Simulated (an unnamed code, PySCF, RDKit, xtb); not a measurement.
# CHO: from the formula to a structure, part 2 of 2

Only the formula CHO is given (odd number of electrons). Aim: find the structure of lowest free energy at 298.15 K, then its properties.

xtb, the unnamed code and PySCF; isolated molecules. The steps go on from the part before.

## Step 14: The cation at the same geometry (PBE0/def2-TZVPD)

Input file input.yaml:

```yaml
crystal:
  periodic: [false, false, false]
  atoms:
    - {symbol: C, position_ang: [-0.168988, -1.072291, 0.432445]}
    - {symbol: O, position_ang: [-1.177201, -0.676538, -0.006701]}
    - {symbol: H, position_ang: [0.705419, -1.421811, -0.182674]}
basis:
  gaussian: {orbitals: def2-TZVPD}
total_charge: 1
magnetization: {spin_polarized: false, initial_magnetization: 0}
hamiltonian: {xc: pbe0}
```

Started as:

```
$ dft run input.yaml --threads 1 --pin off --max-ram 2610MiB --events-out events.jsonl --progress --plain --runs-dir runs
```

Standard output:

```text
Warning: RAYON_NUM_THREADS=1 ignored (pool sized by the plan → 1); use --threads N
Functional definition: PBE0
  name "PBE0"
  parameter a = 0.25
  parameter kappa = 0.804
  parameter beta = 0.06672455060314922
  exchange = (1 - a)*pbe_x(kappa = kappa, mu = beta*pi^2/3) + a*exact_x
  correlation = pbe_c(beta = beta)
409 factors; their error is unknown
mean field evaluation 1: about -3074.0180 eV, gradient 8.7e1 eV
mean field evaluation 2: about -3015.3965 eV, gradient 1.7e2 eV
mean field evaluation 4: about -3086.1938 eV, gradient 5.5e0 eV
mean field evaluation 8: about -3086.2539 eV, gradient 1.5e-1 eV
mean field evaluation 16: about -3086.2593 eV, gradient 4.9e-5 eV
mean field -3086.25932108 eV, -113.4179381078 hartree, gradient 4.9e-5 eV, S^2 0.000000; 0 other end points of the search recorded, 0 dependent functions left out
reference -3086.25933831 eV, -113.4179387412 hartree; 7, 7 occupied and 79, 79 virtual orbitals, 409 factors
Total energy: -3086.25933831 eV, -113.4179387412 hartree
```

Run time: 1.7 s. Hardware: 1 thread of Intel Xeon at 2.50GHz (Skylake/Cascade Lake), shared host.

Difference from the parent: 9.64 eV. Only this spin of the product was run; a higher spin can lie lower.

## Step 15: The anion at the same geometry (PBE0/def2-TZVPD)

Changes to input.yaml since step 14:

```diff
@@ -8,4 +8,4 @@
   gaussian: {orbitals: def2-TZVPD}
-total_charge: 1
-magnetization: {spin_polarized: false, initial_magnetization: 0}
+total_charge: -1
 hamiltonian: {xc: pbe0}
+scf: {lower_state_search: "off"}
```

Started as:

```
$ dft run input.yaml --threads 1 --pin off --max-ram 2610MiB --events-out events.jsonl --progress --plain --runs-dir runs
```

Standard output, cut to the lines that bear on the results:

```text
Warning: RAYON_NUM_THREADS=1 ignored (pool sized by the plan → 1); use --threads N
[... 2 set-up lines as earlier in the session ...]
[...]
409 factors; their error is unknown
[...]
a density is far from that of the atoms, so the factors are made again for it
591 factors; integrals over basis functions are off by at most 1.3e-3 eV
mean field -3095.51543650 eV, -113.7580940757 hartree, gradient 3.4e-6 eV, S^2 0.000000; 0 other end points of the search recorded, 0 dependent functions left out
reference -3095.51545818 eV, -113.7580948723 hartree; 8, 8 occupied and 78, 78 virtual orbitals, 591 factors
Total energy: -3095.51545818 eV, -113.7580948723 hartree
Checks for a lower state left out: stability, starts, cluster_reference, orbital_swaps, neighbouring_geometries, increment
```

Run time: 2.3 s. Hardware: 1 thread of Intel Xeon at 2.50GHz (Skylake/Cascade Lake), shared host.

Parent less the species with the added electron: -0.38 eV. The extra electron isn't bound at this geometry, so the number measures the basis, not the molecule.

## Step 16: Polarisability (PBE0/def2-SVPD)

Input file input.py:

```python
import numpy
from pyscf import gto, dft
from pyscf.prop.polarizability import uks

mol = gto.Mole()
mol.atom = '''
C   -0.168988  -1.072291   0.432445
O   -1.177201  -0.676538  -0.006701
H    0.705419  -1.421811  -0.182674
'''
mol.max_memory = 1860
mol.basis = 'def2-svpd'
mol.spin = 1
mol.verbose = 3
mol.build()

calc0 = dft.UKS(mol)
calc0.xc = 'pbe0'
calc0 = calc0.density_fit(auxbasis='def2-universal-jkfit')
calc0.max_cycle = 100
calc0.grids.level = 3
calc0.kernel()
if not calc0.converged:
    calc0 = calc0.newton().run(calc0.mo_coeff, calc0.mo_occ)

e_tot = calc0.e_tot
print('E(%s) = %.9f' % ('PBE0', e_tot))
pol = uks.Polarizability(calc0)
alpha = pol.polarizability()
print('isotropic polarizability %.4f bohr^3' % (numpy.trace(alpha) / 3))
alpha_w = pol.polarizability_with_freq(freq=0.0773)
```

Started as:

```
$ OMP_NUM_THREADS=1 python input.py
```

Standard output:

```text
WARN: HOMO -0.165354005967887 >= LUMO -0.165354005967887

converged SCF energy = -113.645602154761  <S^2> = 0.75379157  2S+1 = 2.003788
E(PBE0) = -113.645602155
isotropic polarizability 16.6076 bohr^3
```

## Step 17: The quartet at the same geometry (PBE0/def2-TZVPD)

Changes to input.yaml since step 15:

```diff
@@ -7,5 +7,8 @@
 basis:
-  gaussian: {orbitals: def2-TZVPD}
-total_charge: -1
-hamiltonian: {xc: pbe0}
-scf: {lower_state_search: "off"}
+  gaussian:
+    orbitals: def2-TZVPD
+magnetization:
+  spin_polarized: true
+  initial_magnetization: 3
+hamiltonian:
+  xc: {name: PBE0}
```

Started as:

```
$ dft run input.yaml --threads 1 --pin off --max-ram 2610MiB --events-out events.jsonl --progress --plain --runs-dir runs
```

Standard output, cut to the lines that bear on the results:

```text
Warning: RAYON_NUM_THREADS=1 ignored (pool sized by the plan → 1); use --threads N
[... 7 set-up lines as earlier in the session ...]
409 factors; their error is unknown
mean field evaluation 1: about -3088.2847 eV, gradient 1.8e1 eV
mean field evaluation 2: about -3088.8637 eV, gradient 1.3e1 eV
mean field evaluation 4: about -3089.6759 eV, gradient 1.4e0 eV
mean field evaluation 8: about -3089.6973 eV, gradient 1.9e-1 eV
mean field evaluation 16: about -3089.6975 eV, gradient 3.9e-5 eV
mean field -3089.69748849 eV, -113.5442884297 hartree, gradient 1.8e-5 eV, S^2 3.755205; 1 other end points of the search recorded, 0 dependent functions left out
reference -3089.69751489 eV, -113.5442894001 hartree; 9, 6 occupied and 77, 80 virtual orbitals, 409 factors
Total energy: -3089.69751489 eV, -113.5442894001 hartree
```

Run time: 5.7 s. Hardware: 1 thread of Intel Xeon at 2.50GHz (Skylake/Cascade Lake), shared host.

It lies 6.20 eV above the doublet.

## Step 18: Stability of the SCF solution (PBE0/def2-SVP)

Input file geometry.xyz:

```xyz
3

C     -0.168988    -1.072291     0.432445
O     -1.177201    -0.676538    -0.006701
H      0.705419    -1.421811    -0.182674
```

Input file calc.py:

```python
from pyscf import gto, dft

mol = gto.M(
    atom='geometry.xyz',
    spin=1,
    max_memory=1860,
    verbose=3,
    basis='def2-svp',
)

mf = dft.UKS(mol, xc='pbe0')
mf = mf.density_fit(auxbasis='def2-universal-jkfit')
mf.max_cycle = 100
mf.grids.level = 3
mf.kernel()
if not mf.converged:
    mf = mf.newton().run(mf.mo_coeff, mf.mo_occ)

e_tot = mf.e_tot
print(f'total energy: {e_tot:.8f} hartree')
mo_i, mo_e, stable_i, stable_e = mf.stability(internal=True, external=True, return_status=True)
print('stable: internal', stable_i, 'external', stable_e)
```

Started as:

```
$ OMP_NUM_THREADS=1 python calc.py
```

Standard output:

```text
WARN: HOMO -0.164430622163288 >= LUMO -0.164430622163288

converged SCF energy = -113.63714949028  <S^2> = 0.75300073  2S+1 = 2.0029985
total energy: -113.63714949 hartree
<class 'pyscf.df.df_jk.DFUKS'> wavefunction is stable in the internal stability analysis
<class 'pyscf.df.df_jk.DFUKS'> wavefunction is stable in the real -> complex stability analysis
<class 'pyscf.df.df_jk.DFUKS'> wavefunction has an UHF/UKS -> GHF/GKS instability
stable: internal True external False
```

The stability test raises a flag; for an open shell a flag towards a general spinor solution can be the free rotation of the spin.

## Step 19: Outcome

This closing draws on all 2 parts.

| quantity | value |
| --- | --- |
| lowest structure found | [CH]=O, doublet, Cs |
| funnel | 3 starts, 1 minima at GFN2-xTB, 1 screening runs, 1 relaxed, 1 ranked |
| harmonic wavenumbers, lowest and highest (PBE0-D4/def2-TZVP) | 1110 and 2681 cm⁻¹ |
| rotational constants, same geometry | 24.2, 1.509, 1.42 cm⁻¹ |
| dipole moment (PBE0/def2-TZVPD) | 1.64 D |
| HOMO energy (highest over α and β) (PBE0/def2-TZVPD) | -6.42 eV |
| LUMO energy (lowest over α and β) (PBE0/def2-TZVPD) | -1.95 eV |
| lowest excitation (TD-PBE0/def2-SVPD) | 2.27 eV (f = 0.002) |
| strongest of the states computed, same level | 5.91 eV (f = 0.051) |
| vertical ionisation energy (to the singlet cation) | 9.64 eV |
| vertical electron affinity | -0.38 eV (unbound: the value depends on the basis) |
| vertical quartet less doublet | +6.20 eV |

**Reading.** The lowest structure found is `[CH]=O`. Measured vertical value: 9.3 eV (a printed reference work, monograph); the calculated vertical ionisation energy, 9.64 eV, differs by +0.34 eV. Unless marked vertical, the measured value is likely adiabatic, which lies below the vertical one, so the like-for-like miss differs. The stability test raises a flag; for an open shell a flag towards a general spinor solution can be the free rotation of the spin. Measured bands beside the harmonic value that lies nearest after scaling by 0.96 (printed unscaled): 2483 cm⁻¹ (molecule matrix; quoted in “Unraveling sulfur chemistry in interstellar carbon oxide ices”, 2022, pmc:9684543), calculated 2681 cm⁻¹. The calculated value lies +8.0 % away; anharmonicity is left out, and bands are matched by nearness alone, so a match can be wrong and a large miss can look smaller than it is. The search is not exhaustive (a finite list of starts, one conformer a finalist), so a lower isomer can't be ruled out.
